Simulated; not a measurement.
# Lutetium, hcp under LDA: testing the k-point mesh

A convergence test of the k-point mesh. The geometry was relaxed under LDA beforehand and stays fixed; 8 values are run, from 2×2×1 to 16×16×9. Wanted are the values from which on the energy stays within 10 and 1 meV/atom, and the pressure within 0.5 GPa, of the last run. Within the series other settings stay, but some runs also write fields, which adds to their time. Spin polarisation is left out.

Method: DFT LDA, plane waves with PAW, scalar-relativistic.

## Step 1: The system as given

Symmetry: P6_3/mmc, No. 194, hexagonal system. Conventional cell: a = 3.382 Å, b = 3.382 Å, c = 5.252 Å, α = 90.00°, β = 90.00°, γ = 120.00°. Around Lu (site symmetry -6m2) lie 12 Lu at 3.27 to 3.38 Å.

Structure file:

```
CELL_PARAMETERS angstrom
3.38239 0.00000 0.00000
-1.69120 2.92924 0.00000
0.00000 0.00000 5.25241
ATOMIC_POSITIONS crystal
Lu 0.33333 0.66667 0.25000
Lu 0.66667 0.33333 0.75000
```

## Step 2: With a k-mesh of 2×2×1

The run at 2×2×1.

input.yaml

```yaml
crystal:
  lattice:
    - [3.3823924653, 0.0, 0.0]
    - [-1.6911962327, 2.9292378005, 0.0]
    - [0.0, 0.0, 5.2524129119]
  atoms:
    - { symbol: Lu, position: [0.3333333333, 0.6666666667, 0.25] }
    - { symbol: Lu, position: [0.6666666667, 0.3333333333, 0.75] }
hamiltonian:
  xc: lda
  pseudopotentials:
    kind: paw
    paw:
      Lu: "pseudopotentials/Lu.paw"
basis:
  ecutwfc: 420
  fft_grid_basis: typed
kpoints:
  mp_grid: { grid: [2, 2, 1], shift: [0, 0, 0] }
magnetization:
  spin_polarized: false
scf:
  occupations: { method: fermi_dirac, width: 0.1 }
  lower_state_search: "off"
output:
  stress: true
```

Started as:

```bash
> dft run input.yaml --threads 2 --pin off --max-ram 5120MiB --backend cpu --events-out ev --progress --plain --runs-dir out
```

## Step 3: With a k-mesh of 3×3×2

The run at 3×3×2.

Changes to input.yaml since step 2:

```diff
@@ -18,3 +18,3 @@
 kpoints:
-  mp_grid: { grid: [2, 2, 1], shift: [0, 0, 0] }
+  mp_grid: { grid: [3, 3, 2], shift: [0, 0, 0] }
 magnetization:
```

## Step 4: With a k-mesh of 4×4×2

The run at 4×4×2.

Changes to input.yaml since step 3:

```diff
@@ -18,3 +18,3 @@
 kpoints:
-  mp_grid: { grid: [3, 3, 2], shift: [0, 0, 0] }
+  mp_grid: { grid: [4, 4, 2], shift: [0, 0, 0] }
 magnetization:
@@ -26 +26,5 @@
   stress: true
+  write_density: true
+  write_potential: true
+  elf: true
+  volumetric_format: npy
```

## Step 5: With a k-mesh of 5×5×3

The run at 5×5×3.

Changes to input.yaml since step 4:

```diff
@@ -18,3 +18,3 @@
 kpoints:
-  mp_grid: { grid: [4, 4, 2], shift: [0, 0, 0] }
+  mp_grid: { grid: [5, 5, 3], shift: [0, 0, 0] }
 magnetization:
```

## Step 6: With a k-mesh of 7×7×4

The run at 7×7×4.

Changes to input.yaml since step 5:

```diff
@@ -18,3 +18,3 @@
 kpoints:
-  mp_grid: { grid: [5, 5, 3], shift: [0, 0, 0] }
+  mp_grid: { grid: [7, 7, 4], shift: [0, 0, 0] }
 magnetization:
@@ -26,5 +26 @@
   stress: true
-  write_density: true
-  write_potential: true
-  elf: true
-  volumetric_format: npy
```

## Step 7: With a k-mesh of 9×9×5

The run at 9×9×5.

Changes to input.yaml since step 6:

```diff
@@ -18,3 +18,3 @@
 kpoints:
-  mp_grid: { grid: [7, 7, 4], shift: [0, 0, 0] }
+  mp_grid: { grid: [9, 9, 5], shift: [0, 0, 0] }
 magnetization:
```

## Step 8: With a k-mesh of 11×11×7

The run at 11×11×7.

Changes to input.yaml since step 7:

```diff
@@ -18,3 +18,3 @@
 kpoints:
-  mp_grid: { grid: [9, 9, 5], shift: [0, 0, 0] }
+  mp_grid: { grid: [11, 11, 7], shift: [0, 0, 0] }
 magnetization:
```

## Step 9: With a k-mesh of 16×16×9

The run at 16×16×9.

Changes to input.yaml since step 8:

```diff
@@ -18,3 +18,3 @@
 kpoints:
-  mp_grid: { grid: [11, 11, 7], shift: [0, 0, 0] }
+  mp_grid: { grid: [16, 16, 9], shift: [0, 0, 0] }
 magnetization:
```

(Steps that only read results are left out.)

Before running it: what results should come out? Wanted: pressure at 16×16×9.

As calculated:

```
                                           quantity                      value
       E(σ → 0) stays within 10 meV/atom of 16×16×9              from 7×7×4 on
                   E(σ → 0) stays within 1 meV/atom              from 9×9×5 on
                      pressure stays within 0.5 GPa              from 5×5×3 on
                                pressure at 16×16×9                   0.02 GPa
                    CPU time, dearest over cheapest                         14
energy of a separate run on a finer mesh (18×18×10)  0.0 meV/atom from 16×16×9
```

**Reading.** The far end, 2×2×1, lies -760.0 meV/atom and -12.8 GPa from the yardstick. Convergence in k is not monotonic; the energy swings about its limit. 1 meV/atom needs 9×9×5. A Fermi surface needs many points. A run on a finer mesh agrees with the yardstick to 1 meV/atom. The cell taken over is 12 % smaller than the measured one (29.50 Å³/atom, COD), which weighs on all values here.

**Sources of the measured values.**

The values below are compiled ones from reference works and refer to bulk metal. The hcp phase is the stable form of lutetium at ambient pressure.

At 297 K the lattice constants are a = 3.5052 Å and c = 5.5494 Å [1], so the axial ratio lies below the ideal value for close-packed spheres. Thermal expansion, much stronger along c than along a, and zero-point motion make this cell larger than a static one, by roughly 0.3 % in mean length.

The density is given as 9.842 g/cm³ [3], as 9.84 g/cm³ [4], and as 9.842 g/cm³ at 20 °C [5]. These figures differ only in rounding, and they match the density implied by the cell. Because reference works often copy one another, the agreement is not independent confirmation.

The standard entropy at 298 K is 51.0 J/(mol K) [6]. The 4f shell of lutetium is full, so this entropy contains no contribution from disordered 4f moments. The standard enthalpy of sublimation to gaseous atoms is 427.6 kJ/mol [7].

The bulk modulus at room temperature is 47.6 GPa [2].

Lutetium readily dissolves hydrogen, which expands the lattice, so measured values depend on the purity of the metal. The compiled values suit a general comparison with calculation better than a fine test.

Sources

[1] a printed reference work, on crystal structure data of rare earth metals
[2] a printed reference work, on magnetic and structural properties of rare earth metals
[3] a printed reference work, on physical and magnetic constants of rare-earth metals
[4] a printed reference work, on magnetic properties of rare earth metals
[5] a printed reference work, on unit conversions and physical properties of metals
[6] a printed reference work, on thermodynamic properties of rare-earth metals
[7] a printed reference work, on standard thermodynamic properties of inorganic substances

Timing: 9 timed runs behind this (inputs of 2 atoms) needed 0.27 to 3.7 s of wall time each (median 0.62 s), on 2 threads of AMD EPYC 9R45 (Zen 5). The hosts were shared with other jobs. The program was a development build.
